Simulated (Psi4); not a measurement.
**NO2 (nitrogen dioxide): UMP2/cc-pVTZ (density fitting, density fitting for correlation, sweep point 3)**

What is the energy change on altering one bond length of NO2 (nitrogen dioxide) at UMP2/cc-pVTZ (density fitting, density fitting for correlation, sweep point 3)? 

Program for the calculation: Psi4 1.11.

**What is known from experiment.**

Nitrogen dioxide is a bent molecule. In the gas phase, a compiled structure gives an N–O bond length of 1.188 ± 0.005 Å and an O–N–O angle of 134.10 ± 0.25° [4].

Its compiled enthalpy of formation from the elements, for the ideal gas at 0 K, is 8.59 ± 0.2 kcal/mol [1]. At 298 K, reference works give 34.23 ± 0.5 kJ/mol [2] and 7.93 kcal/mol [3]. The second of these is about 33 kJ/mol, so the two differ by roughly 1 kJ/mol, more than the uncertainty attached to the first. The molar heat capacity of the gas at constant volume is listed as 6.9 cal/(mol K) at room temperature [8].

The first adiabatic ionisation energy is 9.586 ± 0.002 eV [6] and the electron affinity 2.273 eV [7], both compiled values. The gas-phase proton affinity is tabulated as 591.0 kJ/mol [5]. For the oxygen 1s level, a compilation of gas-phase photoelectron data gives a binding energy of 541.3 eV [11].

The permanent electric dipole moment is listed as 0.316 × 10⁻¹⁸ esu cm, and the mean polarisability volume as 30.2 × 10⁻²⁵ cm³ [9].

In the near infrared, the ν₁+3ν₃ combination band of the main isotopologue, ¹⁶O¹⁴N¹⁶O, is centred at 5984.7 cm⁻¹, a value quoted from earlier work [10]. The same band of ¹⁸O¹⁴N¹⁸O was first observed at 5854 cm⁻¹, with a Fourier-transform spectrometer coupled to an optical cavity that lengthens the absorption path [10]. That measurement was made at room temperature on a gas mixture at a total pressure of 8.2 mbar, prepared by oxygen exchange between NO₂ and H₂¹⁸O [10]. Replacing both oxygen atoms thus lowers the band centre by about 131 cm⁻¹. Because of anharmonicity, both centres lie below the corresponding sums of harmonic wavenumbers.

Sources

[1] a printed reference work, on enthalpies of formation of small gas molecules
[2] a printed reference work, on thermodynamic properties of minerals and nitrogen compounds
[3] a printed reference work, on thermochemical properties of nickel, niobium and nitrogen compounds
[4] a printed reference work, on bond lengths and angles of inorganic molecules
[5] a printed reference work, on gas-phase proton affinities and ionisation energies
[6] a printed reference work, on ionisation energies of gas-phase atoms and small molecules
[7] a printed reference work, on electron affinities and ionization of atoms and molecules
[8] a printed reference work, on kinetic theory and specific heats of gases
[9] a printed reference work, on physical properties of adsorbate gases and vapors
[10] "Experimental observation of the ν1+3ν3 combination bands of 16O14N18O and 18O14N18O in the near infrared spectral region" (2024, doi:10.1016/j.heliyon.2024.e24853)
[11] a printed reference work, on core-level binding energies from photoelectron spectroscopy

This is context; the session makes no direct comparison.

### Step 1. Starting point

NO2 has 3 atoms, charge 0, and is taken as a doublet. As SMILES, `[O]N=O`. The shape is that of a GFN2-xTB optimisation.

Bond lengths: O1–N2 1.181 Å, N2–O3 1.181 Å. Angles: O1–N2–O3 137.9°.

### Step 2. A single-point energy at UMP2/cc-pVTZ (density fitting, density fitting for correlation, sweep point 3)

no2.in

```
memory 1.6 GB

molecule {
  0 2
  O      0.38113886    -2.06433682    -0.00918407
  N     -0.46842531    -0.01585480    -0.25739960
  O      0.08726755     2.08019162     0.26658366
  units bohr
  symmetry c1
}

set {
  reference       uhf
  puream          true
  scf_type        df
  num_frozen_docc 0
  maxiter         150
}

E, wfn = energy("mp2/cc-pVTZ", return_wfn=True)
```

On the command line:

```console
$ psi4 -n 1 no2.in no2.out
```

no2.out:

```text
[...]
  Running in c1 symmetry.
[...]
  Nuclear repulsion =   65.567001279351032
[...]
  Multiplicity = 2
[...]
  Nalpha       = 12
  Nbeta        = 11
[...]
    Number of basis functions: 90
[...]
   @DF-UHF iter   1:  -204.01289991251446   -4.55087e-01   5.79881e-03 ADIIS/DIIS
[...]
   @DF-UHF iter  21:  -204.11275789986308   -1.50067e-11   9.09943e-09 DIIS
[...]
   @S^2 Observed:                7.683544701E-01
[...]
    Orbital Energies [Eh]
    ---------------------
    Alpha Occupied:
       1A    -20.683977     2A    -20.683842     3A    -15.874311
       4A     -1.687087     5A     -1.510014     6A     -0.965527
       7A     -0.841124     8A     -0.806558     9A     -0.771945
      10A     -0.600243    11A     -0.529746    12A     -0.488112
    Alpha Virtual:
      13A      0.087601    14A      0.368721    15A      0.432850
      16A      0.543032    17A      0.565935    18A      0.588147
      19A      0.672637    20A      0.727663    21A      0.777010
      22A      0.803283    23A      0.828200    24A      0.848225
      25A      0.854426    26A      1.112905    27A      1.113169
[...]
  @DF-UHF Final Energy:  -204.11275789986308
   => Energetics <=
    Nuclear Repulsion Energy =             65.5670012793510324
    One-Electron Energy =                -409.4704147702678370
    Two-Electron Energy =                 139.7906555910537350
    Total Energy =                       -204.1127578998630838
  UHF NO Occupations:
  HONO-2 :   10  A 1.9970607
  HONO-1 :   11  A 1.9950426
[...]
 Multipole Moments:
 ------------------------------------------------------------------------------------
     Multipole            Electronic (a.u.)      Nuclear  (a.u.)        Total (a.u.)
 ------------------------------------------------------------------------------------
 L = 1.  Multiply by 2.5417464519 to convert [e a0] to [Debye]
 Dipole X            :         -0.2445927            0.0020984           -0.2424944
 Dipole Y            :         -0.0064376            0.0000625           -0.0063751
 Dipole Z            :         -0.0000000           -0.0000000           -0.0000000
 Magnitude           :                                                    0.2425781
[...]
```

Run time: 1.2 s. Hardware: 1 thread of AMD EPYC 9R45 (Zen 5), shared host; peak memory 0.22 GiB.

### Step 3. The distorted shape at the same level

no2.dat

```
memory 1600 MB

molecule {
  0 2
  O      0.27001352    -2.48349508    -0.11396749
  N     -0.57955066    -0.43501306    -0.36218302
  O      0.08726755     2.08019162     0.26658366
  units bohr
  symmetry c1
}

set globals {
  basis cc-pVTZ
  reference uhf
  puream true
  scf_type df
  num_frozen_docc 0
  maxiter 150
}

result, w = energy("mp2", return_wfn=True)
print_variables()
```

On the command line:

```console
$ psi4 no2.dat no2.out -n 1
```

no2.out:

```text
[...]
  Running in c1 symmetry.
[...]
  Nuclear repulsion =   59.978273804639699
[...]
  Multiplicity = 2
[...]
  Nalpha       = 12
  Nbeta        = 11
[...]
    Number of basis functions: 90
[...]
   @DF-UHF iter   1:  -203.88979632554762   -8.95575e-01   6.78129e-03 ADIIS/DIIS
[...]
   @DF-UHF iter  35:  -204.06198987786556   -6.13056e-11   9.12062e-09 DIIS
[...]
   @S^2 Observed:                9.657621508E-01
[...]
    Orbital Energies [Eh]
    ---------------------
    Alpha Occupied:
       1A    -20.717665     2A    -20.685806     3A    -15.849599
       4A     -1.631038     5A     -1.413546     6A     -0.978666
       7A     -0.791141     8A     -0.783735     9A     -0.718542
      10A     -0.606725    11A     -0.546896    12A     -0.491811
    Alpha Virtual:
      13A      0.064818    14A      0.242025    15A      0.407435
      16A      0.561957    17A      0.576810    18A      0.587021
      19A      0.665864    20A      0.734026    21A      0.767918
      22A      0.789087    23A      0.802208    24A      0.842079
      25A      0.852165    26A      1.112190    27A      1.116873
[...]
  @DF-UHF Final Energy:  -204.06198987786556
   => Energetics <=
    Nuclear Repulsion Energy =             59.9782738046396986
    One-Electron Energy =                -398.6154693633733359
    Two-Electron Energy =                 134.5752056808680948
    Total Energy =                       -204.0619898778655568
  UHF NO Occupations:
  HONO-2 :   10  A 1.9744027
  HONO-1 :   11  A 1.9187083
[...]
 Multipole Moments:
 ------------------------------------------------------------------------------------
     Multipole            Electronic (a.u.)      Nuclear  (a.u.)        Total (a.u.)
 ------------------------------------------------------------------------------------
 L = 1.  Multiply by 2.5417464519 to convert [e a0] to [Debye]
 Dipole X            :         -0.0506620            0.0022917           -0.0483703
 Dipole Y            :         -0.3495146            0.0006134           -0.3489012
 Dipole Z            :          0.0000000           -0.0000000            0.0000000
 Magnitude           :                                                    0.3522382
[...]
```

Wall time 1.3 s (1 thread of AMD EPYC 9R45 (Zen 5), shared host); peak memory 0.22 GiB.

### Step 4. What came out

Level: UMP2/cc-pVTZ (density fitting, density fitting for correlation, sweep point 3).

```
                                                                   quantity          value
                                                  first shape: total energy  -204.81731 Eh
    first shape: HOMO energy (Hartree–Fock orbitals) (highest over α and β)      -13.28 eV
     first shape: LUMO energy (Hartree–Fock orbitals) (lowest over α and β)        1.54 eV
                                            first shape: correlation energy     -704.6 mEh
                             first shape: ⟨S²⟩ of the reference determinant          0.768
                                              distorted shape: total energy  -204.74258 Eh
distorted shape: HOMO energy (Hartree–Fock orbitals) (highest over α and β)      -12.76 eV
 distorted shape: LUMO energy (Hartree–Fock orbitals) (lowest over α and β)        1.43 eV
                                        distorted shape: correlation energy     -680.6 mEh
                         distorted shape: ⟨S²⟩ of the reference determinant          0.966
          energy change with the N2–O3 bond stretched from 1.181 to 1.417 Å       2.034 eV
```

**Reading.** With the N2–O3 bond stretched from 1.181 to 1.417 Å the energy rises by 2.03 eV (47 kcal/mol). The first shape isn't relaxed at this level, so the change isn't measured from a minimum. ⟨S²⟩ (distorted shape) is 0.97 where a pure doublet has 0.75: the reference is spin-contaminated.
